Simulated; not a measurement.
# TaGe2: from a guess to a relaxed structure, part 3 of 4

The task: take a trial cell of TaGe2 to zero force and stress.

DFT PBE, scalar-relativistic, plane waves, PAW. The steps go on from the part before.

## 4. Full relaxation

The end of the coarse run is made exact in the group found at a tolerance of 0.06 Å and reduced to its primitive cell.

File input.yaml:

```yaml
crystal:
  lattice:
    - [5.0037107559, 0.0, 0.0]
    - [-2.501855378, 4.3333406278, 0.0]
    - [0.0, 0.0, 6.8060731811]
  atoms:
    - { symbol: Ta, position: [0.5, 0.0, 0.5] }
    - { symbol: Ta, position: [0.5, 0.5, 0.8333333333] }
    - { symbol: Ta, position: [0.0, 0.5, 0.1666666667] }
    - { symbol: Ge, position: [0.1644593272, 0.3289186544, 0.5] }
    - { symbol: Ge, position: [0.8355406728, 0.1644593272, 0.8333333333] }
    - { symbol: Ge, position: [0.6710813456, 0.8355406728, 0.1666666667] }
    - { symbol: Ge, position: [0.8355406728, 0.6710813456, 0.5] }
    - { symbol: Ge, position: [0.1644593272, 0.8355406728, 0.8333333333] }
    - { symbol: Ge, position: [0.3289186544, 0.1644593272, 0.1666666667] }
basis:
  ecutwfc: 420
kpoints:
  mp_grid: { grid: [12, 12, 6] }
hamiltonian:
  xc: pbe
scf:
  occupations: { method: gaussian, width: 0.1 }
output:
  forces: true
  stress: true
  eigenvalues: true
  write_density: true
  write_potential: true
  elf: true
  volumetric_format: npy
relax:
  adjacent_minimum: "off"
  f_tol: 0.01
  max_steps: 80
  cell: { stress_tol: 0.05 }
```

The run is started by

```
$ dft run input.yaml --threads 1 --pin off --max-ram 2560MiB --backend cpu --events-out ev --progress --plain --runs-dir out
```

What it wrote:

```text
Warning: RAYON_NUM_THREADS=1 ignored (pool sized by the plan → 1); use --threads N
Engine: dft, x86_64-unknown-linux-gnu
Pseudopotentials: kind: paw
Pseudopotential: Ta, paw, valence charge 13, recommended cutoff 420 eV (normal), Ta.paw
Pseudopotential: Ge, paw, valence charge 14, recommended cutoff 420 eV (normal), Ge.paw
Functional definition: PBE
  parameter kappa = 0.804
  parameter beta = 0.06672455060314922
  exchange = pbe_x(kappa = kappa, mu = beta*pi^2/3)
  correlation = pbe_c(beta = beta)
Crystal: 9 atoms, lattice volume = 147.575 Å³
Basis set: ecut = 420 eV, 2885 PW (Γ), exchange–correlation on 72×72×96 points (8 copies of the dense FFT grid, shifted against one another)
Bands: 74, of which v1, the nominal top of the filled ones, is band 62 counted from 1 (61 counted from 0)
Symmetry: 12 space group operations
Space group: P6222 (ITA 180), of the structure as read, at distance tolerance 5.3e-5 Å
k-points: 76 of 864 (time reversal used)
Non-local potential: Ta, projectors of the file, l = 0: 3, l = 1: 2, l = 2: 2, l = 3: 1
Non-local potential: Ge, projectors of the file, l = 0: 2, l = 1: 2, l = 2: 3, l = 3: 1
PAW form: soft (Blöchl's): semilocal exchange-correlation on the pseudo side does not see the compensation charge
PAW one-centre angular grid: Ta, 590 points (default); XC on 64 Gauss nodes
PAW one-centre angular grid: Ge, 590 points (default); XC on 64 Gauss nodes
Initial density: superposition of atomic densities (neutral atoms: chi_scale 0, normalization atom), corrected by the library's trained network
Initial wavefunctions: pseudopotential atomic-orbital guess
Functional: x = pbe(κ = 0.804, μ = 0.2195149727645171), c = pbe(β = 0.06672455060314922)
SCF iter   1: F=—  HF=-55568.642045 eV  |F-HF|=—  |Δ(HF+E_count)|=         —  Δρ=2.75e-3  dr2=6.83e-3  ethr=1.77e-3  ⟨swp⟩=5.7  Hψ=22846  notcnv=0
preconditioner: auto → Kerker (q_TF=auto, 2.647 Å⁻¹)  [metal: Δε(μ)=0.015 eV  Ē_g=19.407 eV  σ=0.100 eV  W_gap=0.09  n_scr=40 (ndim 8)  ℏωp=30.4 eV  f_vac=0.000  D(μ)=4.27/eV (n_scr^D=22)]
SCF iter   2: F=—  HF=-55568.644383 eV  |F-HF|=—  |Δ(HF+E_count)|=   2.34e-3  Δρ=1.64e-3  dr2=2.72e-3  ethr=5.56e-6  ⟨swp⟩=2.0  Hψ=7382  notcnv=0
SCF iter   3: F=—  HF=-55568.645422 eV  |F-HF|=—  |Δ(HF+E_count)|=   1.04e-3  Δρ=1.81e-4  dr2=7.31e-5  ethr=2.21e-6  ⟨swp⟩=2.0  Hψ=6650  notcnv=0
SCF iter   4: F=—  HF=-55568.645537 eV  |F-HF|=—  |Δ(HF+E_count)|=   1.15e-4  Δρ=5.48e-5  dr2=4.06e-6  ethr=5.95e-8  ⟨swp⟩=2.0  Hψ=6645  notcnv=0
SCF iter   5: F=—  HF=-55568.645537 eV  |F-HF|=—  |Δ(HF+E_count)|=   5.65e-7  Δρ=1.72e-5  dr2=3.34e-7  ethr=3.30e-9  ⟨swp⟩=2.0  Hψ=8928  notcnv=0
SCF iter   6: F=-55568.645537 eV  HF=-55568.645537 eV  |F-HF|=7.90e-8  |Δ(HF+E_count)|=   3.16e-7  Δρ=8.60e-6  dr2=8.62e-8  ethr=8.13e-11  ⟨swp⟩=11.7  Hψ=38313  notcnv=0
SCF 1 converged in 6 iterations: F = -55568.645537 eV  dr2 = 8.62e-8
relax step   1: F+E_penalty+E_count = -55568.64553685 eV  Δ(F+E_penalty+E_count) = +0.000e0 eV  max|allowed force component| = 1.600e-2 eV/Å  Δτ_max = 0.0000 Å  P = +0.065 GPa  Ω = 147.575 Å³  (6 SCF iters, dr2 threshold 1.00e-7 eV, accepted)
Crystal: 9 atoms, lattice volume = 147.921 Å³
Initial density: handed on by an earlier stage of this run
Initial wavefunctions: those handed on with the density
iter 1 solved again at ethr=3.13e-7 eV; its pass at ethr=3.10e-3 eV (dr2=3.85e-4 eV) is discarded
SCF iter   1: F=—  HF=-55568.645360 eV  |F-HF|=—  |Δ(HF+E_count)|=         —  Δρ=5.65e-4  dr2=5.10e-4  ethr=3.13e-7  ⟨swp⟩=2.6  Hψ=23245  notcnv=0
preconditioner: auto → Kerker (q_TF=auto, 2.646 Å⁻¹)  [metal: Δε(μ)=0.014 eV  Ē_g=19.402 eV  σ=0.100 eV  W_gap=0.08  n_scr=40 (ndim 8)  ℏωp=30.4 eV  f_vac=0.000  D(μ)=4.20/eV (n_scr^D=22)]
SCF iter   2: F=—  HF=-55568.645257 eV  |F-HF|=—  |Δ(HF+E_count)|=   1.02e-4  Δρ=3.25e-4  dr2=1.72e-4  ethr=3.13e-7  ⟨swp⟩=1.6  Hψ=5698  notcnv=0
SCF iter   3: F=—  HF=-55568.645315 eV  |F-HF|=—  |Δ(HF+E_count)|=   5.80e-5  Δρ=5.65e-5  dr2=4.27e-6  ethr=1.39e-7  ⟨swp⟩=2.6  Hψ=9051  notcnv=0
SCF iter   4: F=—  HF=-55568.645313 eV  |F-HF|=—  |Δ(HF+E_count)|=   2.66e-6  Δρ=2.45e-5  dr2=6.12e-7  ethr=3.48e-9  ⟨swp⟩=2.0  Hψ=9389  notcnv=0
iter 5 did not close the SCF: its close was put off for the readings that it lacked (scf_convergence_deferred on its scf_iter line)
SCF iter   5: F=-55568.645313 eV  HF=-55568.645313 eV  |F-HF|=2.61e-8  |Δ(HF+E_count)|=   5.54e-8  Δρ=5.03e-6  dr2=3.95e-8  ethr=4.97e-10  ⟨swp⟩=3.0  Hψ=10638  notcnv=0
SCF iter   6: F=-55568.645313 eV  HF=-55568.645313 eV  |F-HF|=6.33e-10  |Δ(HF+E_count)|=   7.17e-9  Δρ=8.59e-7  dr2=1.55e-9  ethr=3.21e-11  ⟨swp⟩=5.1  Hψ=30108  notcnv=0
SCF 2 converged in 6 iterations: F = -55568.645313 eV  dr2 = 1.55e-9
relax step   2: F+E_penalty+E_count = -55568.64531272 eV  Δ(F+E_penalty+E_count) = +2.241e-4 eV  max|allowed force component| = 1.877e-2 eV/Å  Δτ_max = 0.0031 Å  P = -0.210 GPa  Ω = 147.921 Å³  energy of the carried Pulay correction = -1.078e-4 eV  (6 SCF iters, dr2 threshold 1.85e-7 eV, rejected (line search))
Crystal: 9 atoms, lattice volume = 147.683 Å³
iter 1 solved again at ethr=1.04e-7 eV; its pass at ethr=3.10e-3 eV (dr2=1.28e-4 eV) is discarded
SCF iter   1: F=—  HF=-55568.645849 eV  |F-HF|=—  |Δ(HF+E_count)|=         —  Δρ=3.12e-4  dr2=1.68e-4  ethr=1.04e-7  ⟨swp⟩=2.5  Hψ=22768  notcnv=0
preconditioner: auto → Kerker (q_TF=auto, 2.646 Å⁻¹)  [metal: Δε(μ)=0.016 eV  Ē_g=19.400 eV  σ=0.100 eV  W_gap=0.09  n_scr=40 (ndim 8)  ℏωp=30.4 eV  f_vac=0.000  D(μ)=4.24/eV (n_scr^D=22)]
SCF iter   2: F=—  HF=-55568.645826 eV  |F-HF|=—  |Δ(HF+E_count)|=   2.28e-5  Δρ=1.78e-4  dr2=5.58e-5  ethr=1.04e-7  ⟨swp⟩=1.8  Hψ=5787  notcnv=0
SCF iter   3: F=—  HF=-55568.645911 eV  |F-HF|=—  |Δ(HF+E_count)|=   8.48e-5  Δρ=3.11e-5  dr2=1.30e-6  ethr=4.53e-8  ⟨swp⟩=2.0  Hψ=6555  notcnv=0
SCF iter   4: F=—  HF=-55568.645920 eV  |F-HF|=—  |Δ(HF+E_count)|=   9.69e-6  Δρ=1.31e-5  dr2=1.82e-7  ethr=1.06e-9  ⟨swp⟩=2.0  Hψ=9390  notcnv=0
SCF iter   5: F=—  HF=-55568.645920 eV  |F-HF|=—  |Δ(HF+E_count)|=   2.71e-8  Δρ=2.95e-6  dr2=1.30e-8  ethr=1.48e-10  ⟨swp⟩=2.9  Hψ=10161  notcnv=0
SCF iter   6: F=—  HF=-55568.645920 eV  |F-HF|=—  |Δ(HF+E_count)|=   2.01e-9  Δρ=4.88e-7  dr2=5.03e-10  ethr=1.05e-11  ⟨swp⟩=2.0  Hψ=7004  notcnv=0
SCF iter   7: F=-55568.645920 eV  HF=-55568.645920 eV  |F-HF|=7.28e-12  |Δ(HF+E_count)|=  8.00e-11  Δρ=1.12e-7  dr2=3.20e-11  ethr=1.00e-12  ⟨swp⟩=6.1  Hψ=24898  notcnv=0
SCF 3 converged in 7 iterations: F = -55568.645920 eV  dr2 = 3.20e-11
relax step   3: F+E_penalty+E_count = -55568.64592026 eV  Δ(F+E_penalty+E_count) = -3.834e-4 eV  max|allowed force component| = 6.170e-4 eV/Å  Δτ_max = 0.0014 Å  P = -0.009 GPa  Ω = 147.683 Å³  energy of the carried Pulay correction = -3.369e-5 eV  (7 SCF iters, accepted)
Initial wavefunctions: pseudopotential atomic-orbital guess (no wavefunctions were taken with the density)
iter 1 solved again at ethr=7.10e-9 eV; its pass at ethr=3.10e-3 eV (dr2=8.74e-6 eV) is discarded
SCF iter   1: F=—  HF=-55568.645852 eV  |F-HF|=—  |Δ(HF+E_count)|=         —  Δρ=1.90e-6  dr2=6.90e-10  ethr=7.10e-9  ⟨swp⟩=3.2  Hψ=39256  notcnv=0
preconditioner: auto → Kerker (q_TF=auto, 2.646 Å⁻¹)  [metal: Δε(μ)=0.017 eV  Ē_g=19.403 eV  σ=0.100 eV  W_gap=0.10  n_scr=40 (ndim 8)  ℏωp=30.4 eV  f_vac=0.000  D(μ)=4.24/eV (n_scr^D=22)]
SCF iter   2: F=—  HF=-55568.645961 eV  |F-HF|=—  |Δ(HF+E_count)|=   1.09e-4  Δρ=1.07e-6  dr2=2.93e-10  ethr=1.00e-12  ⟨swp⟩=3.0  Hψ=11638  notcnv=0
iter 3 did not close the SCF: its close was put off for the readings that it lacked (scf_convergence_deferred on its scf_iter line)
SCF iter   3: F=-55568.645961 eV  HF=-55568.645961 eV  |F-HF|=1.16e-10  |Δ(HF+E_count)|=  2.91e-10  Δρ=5.31e-7  dr2=6.90e-11  ethr=1.00e-12  ⟨swp⟩=1.0  Hψ=5624  notcnv=0
iter 4 did not close the SCF: its close was put off for the readings that it lacked (scf_convergence_deferred on its scf_iter line)
SCF iter   4: F=-55568.645961 eV  HF=-55568.645961 eV  |F-HF|=1.46e-11  |Δ(HF+E_count)|=  1.16e-10  Δρ=4.66e-8  dr2=2.33e-12  ethr=1.00e-12  ⟨swp⟩=1.0  Hψ=5624  notcnv=0
iter 5 did not close the SCF: its close was put off for the readings that it lacked (scf_convergence_deferred on its scf_iter line)
SCF iter   5: F=-55568.645961 eV  HF=-55568.645961 eV  |F-HF|=1.46e-11  |Δ(HF+E_count)|=  2.91e-11  Δρ=2.20e-8  dr2=6.68e-13  ethr=1.00e-12  ⟨swp⟩=1.0  Hψ=5624  notcnv=0
iter 6 did not close the SCF: its close was put off for the readings that it lacked (scf_convergence_deferred on its scf_iter line)
SCF iter   6: F=-55568.645961 eV  HF=-55568.645961 eV  |F-HF|=1.46e-11  |Δ(HF+E_count)|=  4.37e-11  Δρ=3.58e-9  dr2=3.16e-14  ethr=1.00e-12  ⟨swp⟩=1.0  Hψ=5624  notcnv=0
SCF iter   7: F=-55568.645961 eV  HF=-55568.645961 eV  |F-HF|=1.46e-11  |Δ(HF+E_count)|=  3.64e-11  Δρ=1.37e-9  dr2=3.81e-15  ethr=1.00e-12  ⟨swp⟩=2.8  Hψ=15514  notcnv=0
SCF 4 converged in 7 iterations: F = -55568.645961 eV  dr2 = 3.81e-15
relax step   4: F+E_penalty+E_count = -55568.64596108 eV  Δ(F+E_penalty+E_count) = -4.083e-5 eV  max|allowed force component| = 6.158e-4 eV/Å  Δτ_max = 0.0000 Å  P = -0.009 GPa  Ω = 147.683 Å³  stress off target by 3.98e-2 GPa  SCF on the basis re-selected at this cell (its energy is not comparable with the rows above)  (7 SCF iters)
basis re-selected at this cell: Δ(F+E_penalty+E_count) = -4.083e-5 eV, ΔP = +0.000 GPa vs the last step (what re-selecting the basis moved, of the pressure what is left beyond the Pulay correction that the steps carried, after the strain that the cell walked since its last selection, with what the two solves' SCF thresholds leave and, on support functions, any second-order correction that the steps lacked; it is no measure of the basis error at this ecutwfc). This SCF's stress stands 3.98e-2 GPa from its target on what of the cell is left free (relax.cell.stress_tol is 5.00e-2 GPa) and its largest allowed force component is 6.16e-4 eV/Å (relax.f_tol is 1.00e-2 eV/Å): within both
SCF converged after 7 iterations
Free energy (F): -55568.645961 eV
Harris-Foulkes:  -55568.645961 eV  (|F-HF|=1.46e-11)
Internal energy: -55568.624763 eV  (E = F + TS)
E sigma→0 (E₀):  -55568.635362 eV
Entropy (-TS):   -0.021198 eV (-2.355 meV/atom)
Fermi energy:    16.073040 eV
--- Per-component energies (eV) ---
  E_band       = -726.704240
  E_kinetic    = 1773.969993
  E_local      = -13650.679430  (includes V_loc(G=0)·N_el)
  E_nonlocal   = 2553.892473
  E_hartree    = 5910.211173
  E_xc         = -1114.721338
  E_vxc        = -1008.176916  (∫ρ·V_xc dr)
  E_paw        = -37309.005152  (= ΣΔE_a)
  E_vpaw       = -2216.134984  (= ΣTr[D̂ρ^β])
  E_aug_tail   = 0.002278  (compensation charges beyond the density's cutoff)
  E_ewald      = -13732.294759
  E_smearing   = -0.021198  (= −TS)
  E_closure    = -0.000000  (closes the sum)
  Σ components = -55568.645961   (vs F -55568.645961, Δ=0.00e0)
--- Forces (eV/Å), atoms counted from 1 ---
  atom   1  Ta    -0.00000000     0.00000000    -0.00000000
  atom   2  Ta     0.00000000    -0.00000000     0.00000000
  atom   3  Ta     0.00000000    -0.00000000    -0.00000000
  atom   4  Ge     0.00000000    -0.00061577     0.00000000
  atom   5  Ge     0.00053327    -0.00030789     0.00000000
  atom   6  Ge     0.00053327     0.00030789     0.00000000
  atom   7  Ge    -0.00000000     0.00061577    -0.00000000
  atom   8  Ge    -0.00053327     0.00030789     0.00000000
  atom   9  Ge    -0.00053327    -0.00030789    -0.00000000
  max |Σ_I F_I| component: 4.34e-17 eV/Å
--- Stress (GPa, compression-positive) ---
        0.006949      -0.000000       0.000000
       -0.000000       0.006949      -0.000000
        0.000000      -0.000000      -0.039797
  P = ⅓ Tr σ = -0.0086 GPa (-0.086 kbar)
--- Band table (eV; the first three rows and the last of 76) ---
  k-point 0: bands = ["-52.1168", "-52.1085", "-52.1085", "-18.7140", "-18.7140", "-18.7019", "-18.6591", "-18.6591", "-18.6109", "-18.5961", "-18.5906", "-18.5906", "-8.7091", "-8.6485", "-8.6485", "-8.6324", "-8.6324", "-8.5922", "-8.5879", "-8.5879", "-8.5834", "-8.5774", "-8.5759", "-8.5732", "-8.5732", "-8.5691", "-8.5691", "-8.5560", "-8.5560", "-8.5416", "-8.5283", "-8.5283", "-8.5282", "-8.5282", "-8.5265", "-8.5037", "-8.5026", "-8.4980", "-8.4980", "-8.4967", "-8.4967", "-8.4601", "2.6489", "5.7523", "5.7523", "8.9869", "8.9869", "10.1398", "10.3696", "10.6142", "10.6142", "12.5233", "12.5233", "12.6892", "13.6774", "13.6774", "13.7775", "13.8228", "13.8228", "13.9628", "13.9628", "14.5317", "16.9909", "18.4109", "18.6219", "18.6219", "19.1044", "19.1847", "19.5241", "19.5241", "19.7334", "19.7334", "19.9275", "20.3112"]
  k-point 1: bands = ["-52.1165", "-52.1103", "-52.1070", "-18.7293", "-18.6989", "-18.6940", "-18.6603", "-18.6602", "-18.6156", "-18.6009", "-18.5975", "-18.5798", "-8.7033", "-8.6526", "-8.6503", "-8.6411", "-8.6157", "-8.6010", "-8.5962", "-8.5946", "-8.5878", "-8.5751", "-8.5746", "-8.5721", "-8.5711", "-8.5653", "-8.5632", "-8.5593", "-8.5483", "-8.5405", "-8.5381", "-8.5300", "-8.5261", "-8.5259", "-8.5121", "-8.5048", "-8.5037", "-8.5028", "-8.5000", "-8.4964", "-8.4935", "-8.4638", "2.7500", "4.9307", "6.5658", "8.7382", "9.2909", "10.2310", "10.3093", "10.4993", "10.9627", "11.6074", "12.4158", "12.4231", "13.5556", "13.7926", "13.8196", "13.9728", "14.0730", "14.1272", "14.4679", "14.5781", "17.2300", "18.2019", "18.6345", "18.6586", "19.2186", "19.3224", "19.3293", "19.3716", "19.4376", "19.8226", "19.9120", "19.9580"]
  k-point 2: bands = ["-52.1155", "-52.1122", "-52.1061", "-18.7388", "-18.6903", "-18.6713", "-18.6668", "-18.6616", "-18.6289", "-18.6059", "-18.6010", "-18.5721", "-8.6867", "-8.6631", "-8.6525", "-8.6403", "-8.6159", "-8.6085", "-8.6078", "-8.6015", "-8.5976", "-8.5721", "-8.5691", "-8.5680", "-8.5650", "-8.5644", "-8.5606", "-8.5567", "-8.5438", "-8.5395", "-8.5308", "-8.5305", "-8.5251", "-8.5238", "-8.5107", "-8.5090", "-8.5037", "-8.5030", "-8.4995", "-8.4967", "-8.4901", "-8.4732", "3.0488", "4.1717", "7.2683", "8.5767", "9.6093", "10.1442", "10.4883", "10.5205", "10.6389", "11.7450", "11.7886", "11.8692", "13.5466", "13.7664", "13.9012", "14.0669", "14.1093", "14.2539", "14.3374", "15.9714", "17.4936", "17.9947", "18.6426", "18.7090", "18.8310", "19.1707", "19.2493", "19.4720", "19.8019", "19.8081", "19.8554", "19.9024"]
  k-point 75: bands = ["-52.1140", "-52.1099", "-52.1099", "-18.7310", "-18.7210", "-18.7210", "-18.6434", "-18.6434", "-18.6136", "-18.5925", "-18.5925", "-18.5878", "-8.6877", "-8.6596", "-8.6596", "-8.6506", "-8.6506", "-8.6223", "-8.6216", "-8.5894", "-8.5894", "-8.5847", "-8.5847", "-8.5795", "-8.5682", "-8.5592", "-8.5592", "-8.5588", "-8.5408", "-8.5408", "-8.5232", "-8.5232", "-8.5088", "-8.5065", "-8.5049", "-8.5049", "-8.5008", "-8.5008", "-8.4951", "-8.4920", "-8.4920", "-8.4671", "5.4242", "5.4242", "5.5696", "6.6430", "6.6430", "7.9672", "11.2555", "11.4056", "11.4056", "11.4366", "13.4145", "13.4145", "13.5161", "13.5161", "13.5398", "13.8464", "15.3604", "15.3604", "16.0299", "16.0299", "16.9333", "17.9216", "17.9216", "17.9757", "18.4850", "18.4850", "18.9135", "18.9135", "18.9722", "19.2610", "19.6824", "20.3578"]
--- Relaxed structure (3 steps of the walk, 2 accepted, 1 SCFs on fresh bases) ---
  F+E_penalty+E_count = -55568.64596108 eV   max|allowed force component| = 6.158e-4 eV/Å   (the final SCF, on the basis selected at the relaxed cell)
  cell:  # Å, volume = 147.6829 Å³
    - [5.008196071649312, 2.8893403603591402e-11, 8.76728109949689e-47]
    - [-2.5040980358496783, 4.337225025167288, 1.316067572015442e-35]
    - [0.0, 2.0670547219336068e-35, 6.798871294358302]
  atoms:
    - { symbol: Ta, position: [0.5, -2.780000961909792e-21, 0.49999999999999994] }
    - { symbol: Ta, position: [0.5, 0.4999999999999999, 0.8333333333333331] }
    - { symbol: Ta, position: [-3.971538464404151e-37, 0.49999999999999994, 0.16666666666666669] }
    - { symbol: Ge, position: [0.1642948922446546, 0.32858978448930914, 0.49999999999999994] }
    - { symbol: Ge, position: [0.8357051077553452, 0.16429489224465463, 0.8333333333333331] }
    - { symbol: Ge, position: [0.6714102155106909, 0.8357051077553453, 0.16666666666666669] }
    - { symbol: Ge, position: [0.8357051077553452, 0.6714102155106906, 0.49999999999999994] }
    - { symbol: Ge, position: [0.1642948922446547, 0.8357051077553452, 0.8333333333333331] }
    - { symbol: Ge, position: [0.32858978448930926, 0.16429489224465454, 0.16666666666666669] }
```

Run time: 5.3 min. Hardware: 1 thread of Intel Xeon Platinum 8259CL at 2.50GHz (Skylake/Cascade Lake), shared host; peak memory 0.91 GiB.

Relaxation path:

```csv
step,energy from step 1 (eV/cell),largest force component (eV/Å),pressure (GPa),volume (Å³)
1,0.0000,0.0160,0.07,147.57
2,0.0002,0.0188,-0.21,147.92
3,-0.0004,0.0006,-0.01,147.68
4,-0.0004,0.0006,-0.01,147.68
```

Step 1 is the start. Step 4 repeats the geometry before it on a plane-wave basis chosen anew for that cell, so its energy need not be comparable with the rows above. Step 2 was tried and not accepted.

|  | before | after | change |
| --- | --- | --- | --- |
| a (Å) | 5.004 | 5.008 | +0.1 % |
| b (Å) | 5.004 | 5.008 | +0.1 % |
| c (Å) | 6.806 | 6.799 | -0.1 % |
| volume (Å³/atom) | 16.40 | 16.41 | +0.1 % |
| shortest distance (Å) | 2.679 | 2.677 | -0.1 % |
| space group (0.01 Å) | P6_222 | P6_222 | same |

Forces and stress were held to the start's 12 operations: a distortion of lower symmetry was not tested.

Density in a lattice plane of the grid's cell (edges 5.01 and 5.01 Å, at 0.167 of the third edge), which holds Ta and Ge.

Values in e/Å³, 12 rows by 12 columns:
```
 0.23  0.28  0.37  0.36  0.27  0.21  0.30  1.15  8.99  8.96  1.24  0.33
 0.23  0.25  0.27  0.24  0.21  0.27  0.62  7.89 42.46 11.18  0.79  0.29
 0.29  0.43  0.41  0.27  0.23  0.34  0.90  6.95  9.76  1.41  0.38  0.25
 1.47  2.27  1.37  0.40  0.26  0.34  0.60  1.04  0.72  0.38  0.29  0.44
 4.35  4.36  2.25  0.42  0.24  0.25  0.30  0.31  0.28  0.24  0.44  2.31
 3.25  4.36  1.46  0.27  0.21  0.21  0.22  0.21  0.21  0.27  1.46  4.36
 4.35  2.31  0.44  0.24  0.28  0.31  0.30  0.25  0.24  0.42  2.25  4.36
 1.47  0.44  0.29  0.38  0.72  1.04  0.60  0.34  0.26  0.40  1.37  2.27
 0.29  0.25  0.38  1.41  9.76  6.95  0.90  0.34  0.23  0.27  0.41  0.43
 0.23  0.29  0.79 11.18 42.46  7.89  0.62  0.27  0.21  0.24  0.27  0.25
 0.23  0.33  1.24  8.96  8.99  1.15  0.30  0.21  0.27  0.36  0.37  0.28
 0.24  0.34  0.68  1.04  0.65  0.31  0.22  0.31  0.65  1.04  0.68  0.34
```
Columns run along the first of these edges and rows up along the second, over one cell in 12 and 12 even steps from the bottom left corner. Atoms in the plane (fractional): Ta at (1.00, 0.50), Ge at (0.67, 0.84), Ge at (0.33, 0.16).

ELF in the same plane.

Values, 12 rows by 12 columns:
```
0.42 0.49 0.51 0.49 0.44 0.33 0.36 0.31 0.08 0.06 0.30 0.41
0.39 0.39 0.41 0.37 0.34 0.44 0.38 0.10 0.08 0.07 0.37 0.49
0.19 0.21 0.20 0.18 0.35 0.50 0.36 0.09 0.08 0.31 0.50 0.39
0.51 0.65 0.51 0.19 0.37 0.50 0.38 0.31 0.36 0.49 0.40 0.22
0.58 0.61 0.65 0.20 0.34 0.44 0.36 0.36 0.43 0.36 0.22 0.65
0.02 0.58 0.52 0.18 0.32 0.32 0.30 0.32 0.32 0.18 0.52 0.58
0.58 0.65 0.22 0.36 0.43 0.36 0.36 0.44 0.34 0.20 0.65 0.61
0.51 0.22 0.40 0.49 0.36 0.31 0.38 0.50 0.37 0.19 0.51 0.65
0.19 0.39 0.50 0.31 0.08 0.09 0.36 0.50 0.35 0.18 0.20 0.21
0.39 0.49 0.37 0.07 0.08 0.10 0.38 0.44 0.34 0.37 0.41 0.39
0.42 0.41 0.30 0.06 0.08 0.31 0.36 0.33 0.44 0.49 0.51 0.49
0.41 0.41 0.38 0.34 0.38 0.36 0.30 0.36 0.38 0.34 0.38 0.41
```
Columns run along the first of these edges and rows up along the second, over one cell in 12 and 12 even steps from the bottom left corner. Atoms in the plane (fractional): Ta at (1.00, 0.50), Ge at (0.67, 0.84), Ge at (0.33, 0.16).

Both are smooth fields of the valence electrons: close to the nuclei they are not physical.

Outside the cores ELF peaks at 0.58 beside Ge, off the lines to its neighbours, 1.3 Å from Ge; 0.57 on the Ge–Ta line, 1.2 Å from Ge; 0.52 on the Ge–Ge line, 1.3 Å from Ge.

(Continued in part 4 of 4.)
